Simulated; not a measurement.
# AlN (P6_3mc): from the first guess to the electronic structure, part 3 of 4

Aim: bring AlN (P6_3mc) to zero pressure, then compute its bands, density of states and charges.

DFT r²SCAN, scalar-relativistic, plane waves, PAW (the target; the first runs use scalar-relativistic PBE). The steps go on from the part before.

**4. Next volume: 10.316 Å³/atom, shape and atoms relaxed**

The input, input.yaml:

```yaml
crystal:
  lattice:
    - [3.096665797, 0.0, 0.0]
    - [-1.5483328985, 2.6817912472, 0.0]
    - [0.0, 0.0, 4.9687724505]
  atoms:
    - { symbol: Al, position: [0.3333333333, 0.6666666667, 0.0017250502] }
    - { symbol: Al, position: [0.6666666667, 0.3333333333, 0.5017250502] }
    - { symbol: "N", position: [0.3333333333, 0.6666666667, 0.3832749498] }
    - { symbol: "N", position: [0.6666666667, 0.3333333333, 0.8832749498] }
basis:
  ecutwfc: 500
  ecutrho_ratio: 4
kpoints:
  mp_grid: { grid: [8, 8, 6] }
hamiltonian:
  xc: r2scan
scf:
  occupations: { method: gaussian, width: 0.05 }
output:
  forces: true
  stress: true
  eigenvalues: true
relax:
  f_tol: 0.04
  max_steps: 40
  cell: { stress_tol: 0.4, fix: [volume] }
```

The run is started by

```console
> dft run input.yaml --threads 4 --pin off --max-ram 7168MiB --backend cpu --events-out ev --progress --plain --runs-dir out
```

Standard output:

```text
Warning: RAYON_NUM_THREADS=4 ignored (pool sized by the plan → 4); use --threads N
Engine: dft, x86_64-unknown-linux-gnu
Pseudopotentials: kind: paw
Pseudopotential: Al, paw, valence charge 3, recommended cutoff 500 eV (meta_gga), Al.paw
Pseudopotential: N, paw, valence charge 5, recommended cutoff 500 eV (meta_gga), N.paw
Functional definition: r2SCAN
  parameter k0 = 0.174
  parameter k1 = 0.065
  parameter a1 = 4.9479
  exchange = r2scan_x(k0 = k0, k1 = k1, a1 = a1)
  correlation = r2scan_c
Crystal: 4 atoms, lattice volume = 41.264 Å³
Basis set: ecut = 500 eV, 1087 PW (Γ), exchange–correlation on 96×96×160 points (64 copies of the dense FFT grid, shifted against one another)
Bands: 12, of which v1, the nominal top of the filled ones, is band 8 counted from 1 (7 counted from 0)
Symmetry: 12 space group operations
Space group: P63mc (ITA 186), of the structure as read, at distance tolerance 3.5e-5 Å
k-points: 40 of 384 (time reversal used)
Non-local potential: Al, projectors of the file, l = 0: 2, l = 1: 2, l = 2: 1
Non-local potential: N, projectors of the file, l = 0: 2, l = 1: 2, l = 2: 1
PAW form: soft (Blöchl's): semilocal exchange-correlation on the pseudo side does not see the compensation charge
PAW frozen core: Al, regenerated for the run's functional (the file was generated under x = pbe(κ = 0.804, μ = 0.2195149727645171), c = pbe(β = 0.06672455060314922))
PAW frozen core: N, regenerated for the run's functional (the file was generated under x = pbe(κ = 0.804, μ = 0.2195149727645171), c = pbe(β = 0.06672455060314922))
PAW one-centre angular grid: Al, 302 points (default); XC on 160 Gauss nodes
PAW one-centre angular grid: N, 302 points (default); XC on 160 Gauss nodes
Initial density: superposition of atomic densities (neutral atoms: chi_scale 0, normalization atom), corrected by the library's trained network
Initial wavefunctions: pseudopotential atomic-orbital guess
Functional: x = r2scan, c = r2scan; τ floored in thin density (d = 2e-4 eV/Å³)
SCF iter   1: F=—  HF=-1856.824091 eV  |F-HF|=—  |Δ(HF+E_count)|=         —  Δρ=6.54e-3  dr2=1.73e-2  dr2_τ=3.21e-1  ethr=1.77e-3  ⟨swp⟩=5.8  Hψ=3187  notcnv=0
preconditioner: auto → none  [insulator: Δε(μ)=4.862 eV  Ē_g=14.301 eV  σ=0.050 eV  W_gap=1.00  n_scr=2 (ndim 8)  ℏωp=23.1 eV  f_vac=0.000  D(μ)=0.00/eV (n_scr^D=0)  ε∞_Penn≈3.6]
SCF iter   2: F=—  HF=-1856.968624 eV  |F-HF|=—  |Δ(HF+E_count)|=   1.45e-1  Δρ=4.51e-3  dr2=3.80e-3  dr2_τ=2.83e-4  ethr=1.08e-4  ⟨swp⟩=2.6  Hψ=1324  notcnv=0
SCF iter   3: F=—  HF=-1856.968299 eV  |F-HF|=—  |Δ(HF+E_count)|=   3.25e-4  Δρ=6.31e-4  dr2=1.19e-4  dr2_τ=5.57e-5  ethr=2.37e-5  ⟨swp⟩=1.2  Hψ=494  notcnv=0
SCF iter   4: F=—  HF=-1856.968291 eV  |F-HF|=—  |Δ(HF+E_count)|=   8.25e-6  Δρ=1.77e-4  dr2=1.34e-5  dr2_τ=8.02e-7  ethr=7.42e-7  ⟨swp⟩=2.0  Hψ=754  notcnv=0
SCF iter   5: F=—  HF=-1856.968288 eV  |F-HF|=—  |Δ(HF+E_count)|=   2.80e-6  Δρ=5.28e-5  dr2=1.36e-6  dr2_τ=1.24e-7  ethr=8.39e-8  ⟨swp⟩=2.0  Hψ=786  notcnv=0
SCF iter   6: F=—  HF=-1856.968288 eV  |F-HF|=—  |Δ(HF+E_count)|=   1.89e-8  Δρ=2.57e-5  dr2=3.22e-7  dr2_τ=5.78e-9  ethr=8.47e-9  ⟨swp⟩=2.0  Hψ=746  notcnv=0
SCF iter   7: F=-1856.968288 eV  HF=-1856.968288 eV  |F-HF|=1.36e-8  |Δ(HF+E_count)|=   3.92e-8  Δρ=7.14e-6  dr2=2.47e-8  dr2_τ=5.23e-10  ethr=6.25e-10  ⟨swp⟩=4.3  Hψ=1666  notcnv=0
SCF 1 converged in 7 iterations: F = -1856.968288 eV  dr2 = 2.47e-8
relax step   1: F+E_penalty+E_count = -1856.96828767 eV  Δ(F+E_penalty+E_count) = +0.000e0 eV  max|allowed force component| = 7.782e-3 eV/Å  Δτ_max = 0.0000 Å  P = +1.825 GPa  Ω = 41.264 Å³  fix = [volume]  reactions: volume +1.825 GPa  (7 SCF iters, dr2 threshold 1.00e-7 eV, accepted)
Initial density: handed on by an earlier stage of this run
Initial wavefunctions: those handed on with the density
iter 1 solved again at ethr=3.37e-8 eV; its pass at ethr=3.10e-3 eV (dr2=5.40e-6 eV) is discarded
SCF iter   1: F=—  HF=-1856.968371 eV  |F-HF|=—  |Δ(HF+E_count)|=         —  Δρ=1.51e-4  dr2=7.20e-6  dr2_τ=1.63e-5  ethr=3.37e-8  ⟨swp⟩=2.1  Hψ=3300  notcnv=0
preconditioner: auto → none  [insulator: Δε(μ)=4.955 eV  Ē_g=14.251 eV  σ=0.050 eV  W_gap=1.00  n_scr=2 (ndim 8)  ℏωp=23.1 eV  f_vac=0.000  D(μ)=0.00/eV (n_scr^D=0)  ε∞_Penn≈3.6]
SCF iter   2: F=—  HF=-1856.968371 eV  |F-HF|=—  |Δ(HF+E_count)|=   1.04e-7  Δρ=7.25e-5  dr2=1.43e-6  dr2_τ=1.73e-8  ethr=3.37e-8  ⟨swp⟩=2.0  Hψ=801  notcnv=0
SCF iter   3: F=-1856.968371 eV  HF=-1856.968371 eV  |F-HF|=6.85e-9  |Δ(HF+E_count)|=   2.22e-8  Δρ=9.08e-6  dr2=1.78e-8  dr2_τ=3.11e-9  ethr=2.50e-9  ⟨swp⟩=5.0  Hψ=2320  notcnv=0
SCF 2 converged in 3 iterations: F = -1856.968371 eV  dr2 = 1.78e-8
relax step   2: F+E_penalty+E_count = -1856.96837093 eV  Δ(F+E_penalty+E_count) = -8.326e-5 eV  max|allowed force component| = 6.255e-3 eV/Å  Δτ_max = 0.0006 Å  P = +1.807 GPa  Ω = 41.264 Å³  energy of the carried Pulay correction = -6.623e-7 eV  fix = [volume]  reactions: volume +1.807 GPa  (3 SCF iters, dr2 threshold 4.00e-7 eV, accepted)
Initial wavefunctions: pseudopotential atomic-orbital guess (no wavefunctions were taken with the density)
iter 1 solved again at ethr=5.62e-9 eV; its pass at ethr=3.10e-3 eV (dr2=9.00e-7 eV) is discarded
SCF iter   1: F=—  HF=-1856.968373 eV  |F-HF|=—  |Δ(HF+E_count)|=         —  Δρ=1.76e-5  dr2=1.99e-8  dr2_τ=3.59e-9  ethr=5.62e-9  ⟨swp⟩=3.4  Hψ=4672  notcnv=0
SCF iter   2: F=—  HF=-1856.968374 eV  |F-HF|=—  |Δ(HF+E_count)|=   3.51e-7  Δρ=8.58e-6  dr2=3.56e-9  dr2_τ=7.77e-9  ethr=1.24e-10  ⟨swp⟩=2.0  Hψ=772  notcnv=0
SCF iter   3: F=-1856.968374 eV  HF=-1856.968374 eV  |F-HF|=1.17e-8  |Δ(HF+E_count)|=   8.39e-8  Δρ=3.10e-6  dr2=7.40e-10  dr2_τ=1.00e-9  ethr=1.60e-11  ⟨swp⟩=5.2  Hψ=2301  notcnv=0
SCF 3 converged in 3 iterations: F = -1856.968374 eV  dr2 = 7.40e-10
relax step   3: F+E_penalty+E_count = -1856.96837367 eV  Δ(F+E_penalty+E_count) = -2.744e-6 eV  max|allowed force component| = 6.191e-3 eV/Å  Δτ_max = 0.0000 Å  P = +1.808 GPa  Ω = 41.264 Å³  fix = [volume]  reactions: volume +1.808 GPa  stress off target by 1.32e-1 GPa on what of the cell is left free  SCF on the basis re-selected at this cell (its energy is not comparable with the rows above)  (3 SCF iters)
basis re-selected at this cell: Δ(F+E_penalty+E_count) = -2.744e-6 eV, ΔP = +0.000 GPa vs the last step (what re-selecting the basis moved, of the pressure what is left beyond the Pulay correction that the steps carried, after the strain that the cell walked since its last selection, with what the two solves' SCF thresholds leave and, on support functions, any second-order correction that the steps lacked; it is no measure of the basis error at this ecutwfc). This SCF's stress stands 1.32e-1 GPa from its target on what of the cell is left free (relax.cell.stress_tol is 4.00e-1 GPa) and its largest allowed force component is 6.19e-3 eV/Å (relax.f_tol is 4.00e-2 eV/Å): within both
SCF converged after 3 iterations
Free energy (F): -1856.968374 eV
Harris-Foulkes:  -1856.968374 eV  (|F-HF|=1.17e-8)
Internal energy: -1856.968374 eV  (E = F + TS)
E sigma→0 (E₀):  -1856.968374 eV
Fermi energy:    9.498867 eV
--- Per-component energies (eV) ---
  E_band       = 24.298106
  E_kinetic    = 322.140268
  E_local      = -447.181680  (includes V_loc(G=0)·N_el)
  E_nonlocal   = 108.693855
  E_hartree    = 156.912442
  E_xc         = -198.056312
  E_vxc        = -238.793891  (∫ρ·V_xc dr)
  E_paw        = -1205.058247  (= ΣΔE_a)
  E_vpaw       = -47.192976  (= ΣTr[D̂ρ^β])
  E_aug_tail   = 0.000039  (compensation charges beyond the density's cutoff)
  E_vtau       = 12.808033  (kinetic-family band-sum trace: ∫τ·v_τ [+ j·A + Jᵃ·Aᵃ] dr)
  E_ewald      = -594.239393
  E_core_change = -0.179345  (= ΣΔE_core)
  E_smearing   = -0.000000  (= −TS)
  E_closure    = -0.000000  (closes the sum)
  Σ components = -1856.968374   (vs F -1856.968374, Δ=0.00e0)
--- Forces (eV/Å), atoms counted from 1 ---
  atom   1  Al    -0.00000000     0.00000000     0.00627942
  atom   2  Al     0.00000000    -0.00000000     0.00627942
  atom   3  N     -0.00000000    -0.00000000    -0.00610279
  atom   4  N      0.00000000     0.00000000    -0.00610279
  max |Σ_I F_I| component: 3.53e-4 eV/Å
--- Stress (GPa, compression-positive) ---
        1.873757       0.000000       0.000000
        0.000000       1.873757       0.000000
        0.000000       0.000000       1.675384
  P = ⅓ Tr σ = 1.8076 GPa (18.076 kbar)
--- Band table (eV; the first three rows and the last of 40) ---
  k-point 0: bands = ["-9.0146", "-6.8739", "0.9120", "6.1268", "6.1268", "6.7916", "6.7916", "7.0215", "11.9762", "14.6219", "18.6945", "19.1328"]
  k-point 1: bands = ["-8.9066", "-7.0754", "1.2853", "6.1690", "6.1690", "6.4231", "6.7446", "6.7446", "12.4688", "14.6816", "18.5099", "19.0926"]
  k-point 2: bands = ["-8.5946", "-7.5610", "2.2745", "5.1086", "6.2858", "6.2858", "6.6181", "6.6181", "13.4557", "14.7104", "18.2238", "19.1357"]
  k-point 39: bands = ["-6.5156", "-6.5156", "1.9216", "1.9216", "3.4475", "3.4475", "6.1666", "6.1666", "14.6463", "14.6463", "16.3530", "16.3530"]
--- Relaxed structure (2 steps of the walk, 2 accepted, 1 SCFs on fresh bases) ---
  F+E_penalty+E_count = -1856.96837367 eV   max|allowed force component| = 6.191e-3 eV/Å   (the final SCF, on the basis selected at the relaxed cell)
  cell:  # Å, volume = 41.2637 Å³
    - [3.098109027360519, 0.0, 5.752952170472674e-35]
    - [-1.5490545136802596, 2.6830411213881082, -2.311654604908821e-20]
    - [9.23093163025671e-35, -4.282990231944942e-20, 4.964144199532676]
  atoms:
    - { symbol: Al, position: [0.3333333333333333, 0.6666666666666666, 0.0016092452129672385] }
    - { symbol: Al, position: [0.6666666666666666, 0.3333333333333333, 0.5016092452129672] }
    - { symbol: N, position: [0.3333333333333333, 0.6666666666666666, 0.3833907547870327] }
    - { symbol: N, position: [0.6666666666666666, 0.3333333333333333, 0.8833907547870326] }
```

Run time: 6.7 s. Hardware: 4 threads of Intel Xeon Platinum 8259CL at 2.50GHz (Skylake/Cascade Lake), shared host; peak memory 0.5 GiB.

How the relaxation went:

| step | energy from step 1 (meV/atom) | largest force component (eV/Å) | pressure (GPa) | volume (Å³/atom) |
| --- | --- | --- | --- | --- |
| 1 | 0.0 | 0.008 | 1.83 | 10.316 |
| 2 | 0.0 | 0.006 | 1.81 | 10.316 |
| 3 | 0.0 | 0.006 | 1.81 | 10.316 |

Step 1 is the start. Step 3 repeats the geometry before it on a plane-wave basis chosen anew for the final cell, which leaves the energy as it was.

Read off: volume 10.316 Å³/atom, pressure 1.81 GPa, mesh gap 4.95 eV.

**5. Volume 10.403 Å³/atom, shape and atoms relaxed**

The input, input.yaml:

```yaml
crystal:
  lattice:
    - [3.1067847149, 0.0, 0.0]
    - [-1.5533923575, 2.6905544872, 0.0]
    - [0.0, 0.0, 4.9780453772]
  atoms:
    - { symbol: Al, position: [0.3333333333, 0.6666666667, 0.0016092452] }
    - { symbol: Al, position: [0.6666666667, 0.3333333333, 0.5016092452] }
    - { symbol: "N", position: [0.3333333333, 0.6666666667, 0.3833907548] }
    - { symbol: "N", position: [0.6666666667, 0.3333333333, 0.8833907548] }
basis:
  ecutwfc: 500
  ecutrho_ratio: 4
kpoints:
  mp_grid: { grid: [8, 8, 6] }
hamiltonian:
  xc: r2scan
scf:
  occupations: { method: gaussian, width: 0.05 }
output:
  forces: true
  stress: true
  eigenvalues: true
relax:
  f_tol: 0.01
  max_steps: 40
  cell: { stress_tol: 0.1, fix: [volume] }
```

The run is started by

```console
> dft run input.yaml --threads 4 --pin off --max-ram 7168MiB --backend cpu --events-out ev --progress --plain --runs-dir out
```

Standard output:

```text
Warning: RAYON_NUM_THREADS=4 ignored (pool sized by the plan → 4); use --threads N
[... 10 set-up lines as earlier in the session ...]
Crystal: 4 atoms, lattice volume = 41.611 Å³
Basis set: ecut = 500 eV, 1087 PW (Γ), exchange–correlation on 96×96×160 points (64 copies of the dense FFT grid, shifted against one another)
Bands: 12, of which v1, the nominal top of the filled ones, is band 8 counted from 1 (7 counted from 0)
[... 2 set-up lines as earlier in the session ...]
k-points: 40 of 384 (time reversal used)
[... 10 set-up lines as earlier in the session ...]
SCF iter   1: F=—  HF=-1856.828038 eV  |F-HF|=—  |Δ(HF+E_count)|=         —  Δρ=6.55e-3  dr2=1.75e-2  dr2_τ=3.14e-1  ethr=1.77e-3  ⟨swp⟩=5.8  Hψ=3176  notcnv=0
preconditioner: auto → none  [insulator: Δε(μ)=4.779 eV  Ē_g=14.233 eV  σ=0.050 eV  W_gap=1.00  n_scr=2 (ndim 8)  ℏωp=23.0 eV  f_vac=0.000  D(μ)=0.00/eV (n_scr^D=0)  ε∞_Penn≈3.6]
SCF iter   2: F=—  HF=-1856.970679 eV  |F-HF|=—  |Δ(HF+E_count)|=   1.43e-1  Δρ=4.50e-3  dr2=3.81e-3  dr2_τ=2.91e-4  ethr=1.10e-4  ⟨swp⟩=2.6  Hψ=1321  notcnv=0
SCF iter   3: F=—  HF=-1856.970351 eV  |F-HF|=—  |Δ(HF+E_count)|=   3.28e-4  Δρ=6.64e-4  dr2=1.35e-4  dr2_τ=5.81e-5  ethr=2.38e-5  ⟨swp⟩=1.2  Hψ=492  notcnv=0
SCF iter   4: F=—  HF=-1856.970340 eV  |F-HF|=—  |Δ(HF+E_count)|=   1.16e-5  Δρ=1.86e-4  dr2=1.51e-5  dr2_τ=8.89e-7  ethr=8.42e-7  ⟨swp⟩=2.0  Hψ=753  notcnv=0
SCF iter   5: F=—  HF=-1856.970337 eV  |F-HF|=—  |Δ(HF+E_count)|=   2.70e-6  Δρ=4.73e-5  dr2=1.10e-6  dr2_τ=1.09e-7  ethr=9.45e-8  ⟨swp⟩=2.0  Hψ=783  notcnv=0
SCF iter   6: F=—  HF=-1856.970337 eV  |F-HF|=—  |Δ(HF+E_count)|=   1.75e-8  Δρ=2.25e-5  dr2=2.49e-7  dr2_τ=4.67e-9  ethr=6.25e-10  ⟨swp⟩=5.2  Hψ=2456  notcnv=0
SCF iter   7: F=-1856.970337 eV  HF=-1856.970337 eV  |F-HF|=1.02e-8  |Δ(HF+E_count)|=   2.63e-8  Δρ=6.23e-6  dr2=1.91e-8  dr2_τ=4.23e-10  ethr=6.25e-10  ⟨swp⟩=4.0  Hψ=1546  notcnv=0
SCF 1 converged in 7 iterations: F = -1856.970337 eV  dr2 = 1.91e-8
relax step   1: F+E_penalty+E_count = -1856.97033684 eV  Δ(F+E_penalty+E_count) = +0.000e0 eV  max|allowed force component| = 9.546e-3 eV/Å  Δτ_max = 0.0000 Å  P = +0.008 GPa  Ω = 41.611 Å³  fix = [volume]  reactions: volume +0.008 GPa  (7 SCF iters, dr2 threshold 1.00e-7 eV, accepted)
[... 2 set-up lines as earlier in the session ...]
iter 1 solved again at ethr=5.26e-9 eV; its pass at ethr=3.10e-3 eV (dr2=8.42e-7 eV) is discarded
SCF iter   1: F=—  HF=-1856.970337 eV  |F-HF|=—  |Δ(HF+E_count)|=         —  Δρ=6.22e-6  dr2=1.90e-8  dr2_τ=4.21e-10  ethr=5.26e-9  ⟨swp⟩=3.5  Hψ=4686  notcnv=0
preconditioner: auto → none  [insulator: Δε(μ)=4.877 eV  Ē_g=14.182 eV  σ=0.050 eV  W_gap=1.00  n_scr=2 (ndim 8)  ℏωp=23.0 eV  f_vac=0.000  D(μ)=0.00/eV (n_scr^D=0)  ε∞_Penn≈3.6]
SCF iter   2: F=—  HF=-1856.970337 eV  |F-HF|=—  |Δ(HF+E_count)|=   3.35e-9  Δρ=3.10e-6  dr2=1.76e-9  dr2_τ=7.28e-10  ethr=1.19e-10  ⟨swp⟩=2.0  Hψ=766  notcnv=0
SCF iter   3: F=—  HF=-1856.970337 eV  |F-HF|=—  |Δ(HF+E_count)|=  5.48e-11  Δρ=1.21e-6  dr2=3.10e-10  dr2_τ=2.63e-11  ethr=1.10e-11  ⟨swp⟩=2.6  Hψ=827  notcnv=0
SCF iter   4: F=-1856.970337 eV  HF=-1856.970337 eV  |F-HF|=7.05e-12  |Δ(HF+E_count)|=  1.49e-10  Δρ=2.48e-7  dr2=1.06e-11  dr2_τ=7.42e-13  ethr=1.00e-12  ⟨swp⟩=4.2  Hψ=1559  notcnv=0
SCF 2 converged in 4 iterations: F = -1856.970337 eV  dr2 = 1.06e-11
relax step   2: F+E_penalty+E_count = -1856.97033685 eV  Δ(F+E_penalty+E_count) = -7.480e-9 eV  max|allowed force component| = 9.544e-3 eV/Å  Δτ_max = 0.0000 Å  P = +0.008 GPa  Ω = 41.611 Å³  fix = [volume]  reactions: volume +0.008 GPa  stress off target by 4.53e-2 GPa on what of the cell is left free  SCF on the basis re-selected at this cell (its energy is not comparable with the rows above)  (4 SCF iters)
basis re-selected at this cell: Δ(F+E_penalty+E_count) = -7.480e-9 eV, ΔP = +0.000 GPa vs the last step (what re-selecting the basis moved, of the pressure what is left beyond the Pulay correction that the steps carried, after the strain that the cell walked since its last selection, with what the two solves' SCF thresholds leave and, on support functions, any second-order correction that the steps lacked; it is no measure of the basis error at this ecutwfc). This SCF's stress stands 4.53e-2 GPa from its target on what of the cell is left free (relax.cell.stress_tol is 1.00e-1 GPa) and its largest allowed force component is 9.54e-3 eV/Å (relax.f_tol is 1.00e-2 eV/Å): within both
SCF converged after 4 iterations
Free energy (F): -1856.970337 eV
Harris-Foulkes:  -1856.970337 eV  (|F-HF|=7.05e-12)
Internal energy: -1856.970337 eV  (E = F + TS)
E sigma→0 (E₀):  -1856.970337 eV
Fermi energy:    9.371147 eV
--- Per-component energies (eV) ---
  E_band       = 23.154023
  E_kinetic    = 321.371868
  E_local      = -448.693020  (includes V_loc(G=0)·N_el)
  E_nonlocal   = 108.522394
  E_hartree    = 157.349696
  E_xc         = -197.825828
  E_vxc        = -238.491155  (∫ρ·V_xc dr)
  E_paw        = -1204.936159  (= ΣΔE_a)
  E_vpaw       = -47.058669  (= ΣTr[D̂ρ^β])
  E_aug_tail   = 0.000038  (compensation charges beyond the density's cutoff)
  E_vtau       = 12.803176  (kinetic-family band-sum trace: ∫τ·v_τ [+ j·A + Jᵃ·Aᵃ] dr)
  E_ewald      = -592.579981
  E_core_change = -0.179345  (= ΣΔE_core)
  E_smearing   = -0.000000  (= −TS)
  E_closure    = 0.000000  (closes the sum)
  Σ components = -1856.970337   (vs F -1856.970337, Δ=0.00e0)
--- Forces (eV/Å), atoms counted from 1 ---
  atom   1  Al    -0.00000000    -0.00000000     0.00963801
  atom   2  Al     0.00000000     0.00000000     0.00963801
  atom   3  N     -0.00000000     0.00000000    -0.00945024
  atom   4  N      0.00000000    -0.00000000    -0.00945024
  max |Σ_I F_I| component: 3.76e-4 eV/Å
--- Stress (GPa, compression-positive) ---
        0.031089      -0.000000      -0.000000
       -0.000000       0.031089      -0.000000
       -0.000000      -0.000000      -0.036841
  P = ⅓ Tr σ = 0.0084 GPa (0.084 kbar)
--- Band table (eV; the first three rows and the last of 40) ---
  k-point 0: bands = ["-9.0528", "-6.9380", "0.8615", "6.0418", "6.0418", "6.7047", "6.7047", "6.9326", "11.8097", "14.4559", "18.5330", "18.9807"]
  k-point 1: bands = ["-8.9459", "-7.1364", "1.2307", "6.0838", "6.0838", "6.3345", "6.6579", "6.6579", "12.3040", "14.5151", "18.3492", "18.9413"]
  k-point 2: bands = ["-8.6370", "-7.6152", "2.2107", "5.0250", "6.2004", "6.2004", "6.5318", "6.5318", "13.2913", "14.5432", "18.0637", "18.9848"]
  k-point 39: bands = ["-6.5841", "-6.5841", "1.8592", "1.8592", "3.3839", "3.3839", "6.0798", "6.0798", "14.5223", "14.5223", "16.2151", "16.2151"]
--- Relaxed structure (1 steps of the walk, 1 accepted, 1 SCFs on fresh bases) ---
  F+E_penalty+E_count = -1856.97033685 eV   max|allowed force component| = 9.544e-3 eV/Å   (the final SCF, on the basis selected at the relaxed cell)
  cell:  # Å, volume = 41.6113 Å³
    - [3.1067847149042755, 2.886744231185564e-11, 0.0]
    - [-1.5533923574771378, 2.6905544871818634, 0.0]
    - [0.0, 0.0, 4.9780453772]
  atoms:
    - { symbol: Al, position: [0.33333333333333326, 0.6666666666666665, 0.0016092452] }
    - { symbol: Al, position: [0.6666666666666665, 0.3333333333333332, 0.5016092452] }
    - { symbol: N, position: [0.33333333333333326, 0.6666666666666665, 0.38339075479999996] }
    - { symbol: N, position: [0.6666666666666665, 0.3333333333333332, 0.8833907548] }
```

It took 4.9 s on 4 threads of Intel Xeon Platinum 8259CL at 2.50GHz (Skylake/Cascade Lake), shared host; peak memory 0.49 GiB.

How the relaxation went:

| step | energy from step 1 (meV/atom) | largest force component (eV/Å) | pressure (GPa) | volume (Å³/atom) |
| --- | --- | --- | --- | --- |
| 1 | 0.0 | 0.010 | 0.01 | 10.403 |
| 2 | 0.0 | 0.010 | 0.01 | 10.403 |

Step 1 is the start. Step 2 repeats the geometry before it on a plane-wave basis chosen anew for the final cell, which leaves the energy as it was.

Result: volume 10.403 Å³/atom, pressure 0.01 GPa, gap on the mesh 4.88 eV.

(Part 3 of 4 ends here.)
